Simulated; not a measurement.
# KZnF3: a relaxation

Aim: relax the cell and atoms of KZnF3.

Program: an electronic-structure code. Level of theory: DFT PBEsol, scalar-relativistic, plane waves, PAW. These are calculated values, not measurements.

**Measured values to compare with.**

A printed reference work, monograph reports, for a bulk crystal of KZnF3: lattice constant a 4.055 Å.

The results are compared with them further down.

### Step 1. The system as given

The structure is cubic, space group Pm-3m (No. 221). Conventional cell: a = 4.050 Å, b = 4.050 Å, c = 4.050 Å, α = 90.00°, β = 90.00°, γ = 90.00°. Around K (site symmetry m-3m) lie 12 F at 2.86 Å. Around Zn (site symmetry m-3m) lie 6 F at 2.02 Å. Around F (site symmetry 4/mmm) lie 2 Zn at 2.02 Å and 4 K at 2.86 Å.

Coordinates:

```cif
data_structure
_symmetry_space_group_name_H-M 'Pm-3m'
_symmetry_Int_Tables_number 221
_cell_length_a 4.0500
_cell_length_b 4.0500
_cell_length_c 4.0500
_cell_angle_alpha 90.000
_cell_angle_beta 90.000
_cell_angle_gamma 90.000
_cell_volume 66.43
loop_
_atom_site_label
_atom_site_type_symbol
_atom_site_symmetry_multiplicity
_atom_site_Wyckoff_symbol
_atom_site_fract_x
_atom_site_fract_y
_atom_site_fract_z
_atom_site_occupancy
K1 K 1 a 0.00000 0.00000 0.00000 1
Zn1 Zn 1 b 0.50000 0.50000 0.50000 1
F1 F 3 c 0.50000 0.50000 0.00000 1
```

The structure comes from the Crystallography Open Database.

### Step 2. Quick check of gap, pressure and forces

Contents of input.yaml:

```yaml
crystal:
  lattice:
    - [4.05, 0.0, 0.0]
    - [0.0, 4.05, 0.0]
    - [0.0, 0.0, 4.05]
  atoms:
    - { symbol: K, position: [0.0, 0.0, 0.0] }
    - { symbol: Zn, position: [0.5, 0.5, 0.5] }
    - { symbol: F, position: [0.5, 0.5, 0.0] }
    - { symbol: F, position: [0.0, 0.5, 0.5] }
    - { symbol: F, position: [0.5, 0.0, 0.5] }
basis:
  ecutwfc: 420
kpoints:
  mp_grid: { grid: [4, 4, 4] }
hamiltonian:
  xc: pbesol
scf:
  occupations: { method: gaussian, width: 0.1 }
output:
  forces: true
  stress: true
  eigenvalues: true
```

Run with:

```sh
> dft run input.yaml --threads 4 --pin off --max-ram 9216MiB --backend cpu --events-out ev --progress --plain --runs-dir out
```

The log of the run, cut to the lines that bear on the results:

```text
[...]
SCF converged after 7 iterations
Free energy (F): -7202.652114 eV
[...]
E sigma→0 (E₀):  -7202.652114 eV
Fermi energy:    5.951008 eV
[...]
--- Forces (eV/Å), atoms counted from 1 ---
  atom   1  K     -0.00000000     0.00000000    -0.00000000
  atom   2  Zn    -0.00000000     0.00000000     0.00000000
  atom   3  F      0.00000000    -0.00000000     0.00000000
  atom   4  F      0.00000000    -0.00000000    -0.00000000
  atom   5  F      0.00000000    -0.00000000    -0.00000000
[...]
--- Stress (GPa, compression-positive) ---
        0.135446       0.000000      -0.000000
       -0.000000       0.135446       0.000000
        0.000000       0.000000       0.135446
  P = ⅓ Tr σ = 0.1354 GPa (1.354 kbar)
--- Band table (eV; the first three rows and the last of 10) ---
  k-point 0: bands = ["-22.7565", "-17.3716", "-16.7275", "-16.7275", "-6.3164", "-6.3164", "-6.3164", "-0.0653", "-0.0653", "-0.0653", "0.6394", "0.6394", "0.6394", "0.9853", "0.9853", "2.0591", "2.0591", "2.0591", "2.2674", "2.2674", "2.2674", "7.8046", "12.7308", "12.7308", "13.3946"]
[...]
```

Wall time 1.3 s (4 threads of AMD EPYC 7R43 (Zen 3), shared host); peak memory 0.37 GiB.

From the probe: pressure 0.1 GPa, largest force 0.00 eV/Å, gap on this mesh 3.71 eV. The gap decides the next run's mesh: 6×6×6 points and a smearing of 0.02 eV.

### Step 3. Full relaxation

input.yaml, as its differences from that of step 2:

```diff
@@ -14,3 +14,3 @@
 kpoints:
-  mp_grid: { grid: [4, 4, 4] }
+  mp_grid: { grid: [6, 6, 6] }
 hamiltonian:
@@ -18,3 +18,3 @@
 scf:
-  occupations: { method: gaussian, width: 0.1 }
+  occupations: { method: gaussian, width: 0.02 }
 output:
@@ -23 +23,10 @@
   eigenvalues: true
+  write_density: true
+  write_potential: true
+  elf: true
+  volumetric_format: npy
+relax:
+  adjacent_minimum: "off"
+  f_tol: 0.005
+  max_steps: 80
+  cell: { stress_tol: 0.05 }
```

Run with:

```sh
> dft run input.yaml --threads 4 --pin off --max-ram 9216MiB --backend cpu --events-out ev --progress --plain --runs-dir out
```

The log of the run, cut to the lines that bear on the results:

```text
Warning: RAYON_NUM_THREADS=4 ignored (pool sized by the plan → 4); use --threads N
[...]
Pseudopotentials: kind: paw
Pseudopotential: K, paw, valence charge 9, recommended cutoff 420 eV (normal), K.paw
Pseudopotential: Zn, paw, valence charge 12, recommended cutoff 420 eV (normal), Zn.paw
Pseudopotential: F, paw, valence charge 7, recommended cutoff 420 eV (normal), F.paw
Functional definition: PBEsol
[...]
Crystal: 5 atoms, lattice volume = 66.430 Å³
Basis set: ecut = 420 eV, 1309 PW (Γ), exchange–correlation on 60×60×60 points (8 copies of the dense FFT grid, shifted against one another)
Bands: 26, of which v1, the nominal top of the filled ones, is band 21 counted from 1 (20 counted from 0)
Symmetry: 48 space group operations
Space group: Pm-3m (ITA 221), of the structure as read, at distance tolerance 4.1e-5 Å
k-points: 20 of 216
[...]
--- Stress (GPa, compression-positive) ---
        0.012636       0.000000       0.000000
        0.000000       0.012636       0.000000
        0.000000       0.000000       0.012636
  P = ⅓ Tr σ = 0.0126 GPa (0.126 kbar)
--- Band table (eV; the first three rows and the last of 20) ---
[... band rows left out ...]
[...]
--- Relaxed structure (3 steps of the walk, 3 accepted, 1 SCFs on fresh bases) ---
  F+E_penalty+E_count = -7202.65306209 eV   max|allowed force component| = 1.317e-29 eV/Å   (the final SCF, on the basis selected at the relaxed cell)
  cell:  # Å, volume = 66.5369 Å³
    - [4.052167820001093, 3.209883240645393e-34, -9.62964972193618e-35]
    - [3.209883240645393e-34, 4.052167820001093, 0.0]
    - [-1.2839532962581572e-34, 0.0, 4.052167820001093]
  atoms:
    - { symbol: K, position: [-1.1393104094897405e-34, 9.510765157382774e-36, -1.1888456448463872e-36] }
    - { symbol: Zn, position: [0.5, 0.5, 0.5] }
    - { symbol: F, position: [0.5, 0.5, -1.1888456445868865e-36] }
    - { symbol: F, position: [3.6656074044180113e-35, 0.5, 0.5] }
    - { symbol: F, position: [0.5, -3.962818815453137e-37, 0.5] }
```

It took 5.6 s on 4 threads of AMD EPYC 7R43 (Zen 3), shared host; peak memory 0.42 GiB.

Step by step:

| step | E - E(step 1) (eV/cell) | largest force component (eV/Å) | pressure (GPa) | volume (Å³) |
| --- | --- | --- | --- | --- |
| 1 | 0.0000 | 0.0000 | 0.14 | 66.43 |
| 2 | 0.0002 | 0.0000 | 0.06 | 66.49 |
| 3 | 0.0004 | 0.0000 | 0.00 | 66.54 |
| 4 | -0.0006 | 0.0000 | 0.01 | 66.54 |

Step 1 is the start. Step 4 repeats the geometry before it on a plane-wave basis chosen anew for that cell, so its energy need not be comparable with the rows above.

|  | before | after | change |
| --- | --- | --- | --- |
| a (Å) | 4.050 | 4.052 | +0.1 % |
| b (Å) | 4.050 | 4.052 | +0.1 % |
| c (Å) | 4.050 | 4.052 | +0.1 % |
| volume (Å³/atom) | 13.29 | 13.31 | +0.2 % |
| shortest distance (Å) | 2.025 | 2.026 | +0.1 % |
| space group (0.01 Å) | Pm-3m | Pm-3m | same |

The run keeps the 48 symmetry operations of the start, so it could not have lowered the symmetry.

Density in a lattice plane of the grid's cell (edges 4.05 and 4.05 Å, at 0.500 of the third edge), which holds Zn and F.

Ten even steps from ' ' (0.01 e/Å³) to '@' (34.28 e/Å³):
```
                    ..::::::..                  
                      ......                    
                                                
                                                
                                                
                                                
                                                
....                ..::::::..                ..
--::..              ::++##++::              ..::
----..            ..--##@@##--..            ..--
--::..              ::++##++::              ..::
....                ..::::::..                ..
                                                
                                                
                                                
                                                
                                                
                      ......                    
                    ..::::::..                  
                  ..::------::..                
```
Columns run along the first of these edges and rows up along the second, over one cell in 24 and 20 even steps from the bottom left corner. Atoms in the plane (fractional): Zn at (0.50, 0.50), F at (0.50, 1.00), F at (0.00, 0.50).

ELF in the same plane.

Values, 12 rows by 12 columns:
```
0.01 0.01 0.06 0.38 0.75 0.78 0.71 0.78 0.75 0.38 0.06 0.01
0.11 0.06 0.03 0.13 0.44 0.64 0.69 0.64 0.44 0.13 0.03 0.06
0.52 0.38 0.13 0.05 0.10 0.15 0.16 0.15 0.10 0.05 0.13 0.38
0.81 0.75 0.44 0.10 0.11 0.12 0.10 0.12 0.11 0.10 0.44 0.75
0.72 0.78 0.64 0.15 0.12 0.03 0.01 0.03 0.12 0.15 0.64 0.78
0.48 0.71 0.69 0.16 0.10 0.01 0.00 0.01 0.10 0.16 0.69 0.71
0.72 0.78 0.64 0.15 0.12 0.03 0.01 0.03 0.12 0.15 0.64 0.78
0.81 0.75 0.44 0.10 0.11 0.12 0.10 0.12 0.11 0.10 0.44 0.75
0.52 0.38 0.13 0.05 0.10 0.15 0.16 0.15 0.10 0.05 0.13 0.38
0.11 0.06 0.03 0.13 0.44 0.64 0.69 0.64 0.44 0.13 0.03 0.06
0.01 0.01 0.06 0.38 0.75 0.78 0.71 0.78 0.75 0.38 0.06 0.01
0.01 0.01 0.11 0.52 0.81 0.72 0.48 0.72 0.81 0.52 0.11 0.01
```
Columns run along the first of these edges and rows up along the second, over one cell in 12 and 12 even steps from the bottom left corner. Atoms in the plane (fractional): Zn at (0.50, 0.50), F at (0.50, 1.00), F at (0.00, 0.50).

Both are smooth fields of the valence electrons: close to the nuclei they are not physical.

The highest ELF values outside the cores: 0.82 in the shell around F, 0.6 Å from F.

### Step 4. Changed: symmetry.detect false, xc_grid 4, xc revpbe

Contents of input.yaml:

```yaml
crystal:
  lattice:
    - [4.05216782, 0.0, 0.0]
    - [0.0, 4.05216782, 0.0]
    - [0.0, 0.0, 4.05216782]
  atoms:
    - { symbol: K, position: [0.0, 0.0, 0.0] }
    - { symbol: Zn, position: [0.5, 0.5, 0.5] }
    - { symbol: F, position: [0.5, 0.5, 0.0] }
    - { symbol: F, position: [0.0, 0.5, 0.5] }
    - { symbol: F, position: [0.5, 0.0, 0.5] }
  symmetry: { detect: false }
basis:
  ecutwfc: 420
  xc_grid: 4
kpoints:
  mp_grid: { grid: [6, 6, 6] }
hamiltonian:
  xc: revpbe
scf:
  occupations: { method: gaussian, width: 0.02 }
output:
  forces: true
  eigenvalues: true
  stress: true
```

Run with:

```sh
> dft run input.yaml --threads 4 --pin off --max-ram 9216MiB --backend cpu --events-out ev --progress --plain --runs-dir out
```

The log of the run, cut to the lines that bear on the results:

```text
Warning: RAYON_NUM_THREADS=4 ignored (pool sized by the plan → 4); use --threads N
[...]
Pseudopotentials: kind: paw
Pseudopotential: K, paw, valence charge 9, recommended cutoff 420 eV (normal), K.paw
Pseudopotential: Zn, paw, valence charge 12, recommended cutoff 420 eV (normal), Zn.paw
Pseudopotential: F, paw, valence charge 7, recommended cutoff 420 eV (normal), F.paw
Functional definition: revPBE
[...]
Crystal: 5 atoms, lattice volume = 66.537 Å³
Basis set: ecut = 420 eV, 1309 PW (Γ), exchange–correlation on 120×120×120 points (64 copies of the dense FFT grid, shifted against one another)
Bands: 26, of which v1, the nominal top of the filled ones, is band 21 counted from 1 (20 counted from 0)
Symmetry: 1 space group operations
k-points: 112 of 216 (time reversal used)
[...]
SCF iter   1: F=—  HF=-7297.510591 eV  |F-HF|=—  |Δ(HF+E_count)|=         —  Δρ=4.80e-3  dr2=1.13e-2  ethr=1.77e-3  ⟨swp⟩=6.6  Hψ=14156  notcnv=0
[...]
SCF iter   7: F=-7297.508835 eV  HF=-7297.508835 eV  |F-HF|=9.28e-9  |Δ(HF+E_count)|=   3.05e-7  Δρ=3.49e-6  dr2=1.23e-8  ethr=2.38e-10  ⟨swp⟩=5.9  Hψ=11819  notcnv=0
[...]
SCF converged after 7 iterations
Free energy (F): -7297.508835 eV
[...]
E sigma→0 (E₀):  -7297.508835 eV
Fermi energy:    6.360766 eV
[...]
--- Forces (eV/Å), atoms counted from 1 ---
  atom   1  K      0.00000067    -0.00000009    -0.00000014
  atom   2  Zn    -0.00000003     0.00000005    -0.00000000
  atom   3  F      0.00000001    -0.00000004     0.00000000
  atom   4  F     -0.00000008    -0.00000001    -0.00000004
  atom   5  F      0.00000002     0.00000002    -0.00000002
[...]
--- Stress (GPa, compression-positive) ---
        7.742849       0.000000      -0.000000
        0.000000       7.742853      -0.000000
       -0.000000      -0.000000       7.742828
  P = ⅓ Tr σ = 7.7428 GPa (77.428 kbar)
--- Band table (eV; the first three rows and the last of 112) ---
[... band rows left out ...]
[...]
```

It took 4.7 s on 4 threads of AMD EPYC 7R43 (Zen 3), shared host; peak memory 0.59 GiB.

```csv
run,ending,energy change,pressure (GPa),gap (eV),force (eV/Å),cycles,time
step 3,converged,-,0.0,3.71,0.00,-,5.6 s
variant,converged,not comparable,7.7,4.01,0.00,7,4.7 s
```

A change of functional puts the total energy on another scale; the pressure goes from 0.0 to 7.7 GPa and the gap on the mesh goes from 3.71 to 4.01 eV. The numerical grids changed too.

### Step 5. Summary of results

| quantity | value |
| --- | --- |
| relaxed cell | a = 4.052 Å, b = 4.052 Å, c = 4.052 Å, α = 90.00°, β = 90.00°, γ = 90.00° |
| space group (0.01 Å) | Pm-3m (No. 221) |
| volume | 13.31 Å³/atom |
| formation energy (elements from runs with the same settings, not shown) | -2.56 eV/atom |
| gap on the mesh | 3.71 eV |
| step 4, run with symmetry.detect false, xc_grid 4, xc revpbe (against step 3) | converged; the pressure goes from 0.0 to 7.7 GPa; the gap on the mesh goes from 3.71 to 4.01 eV |

**Reading.** The volume hardly moved (+0.2 %). Against the measured lattice constant a of KZnF3, 4.055 Å (a printed reference work, monograph), the calculated 4.052 Å is off by -0.1 %. That is the cell relaxed with PBEsol, without thermal expansion or zero-point motion.

The gaps are Kohn-Sham values of a semilocal functional, not quasiparticle or optical gaps. Such gaps usually fall short of the measured ones.
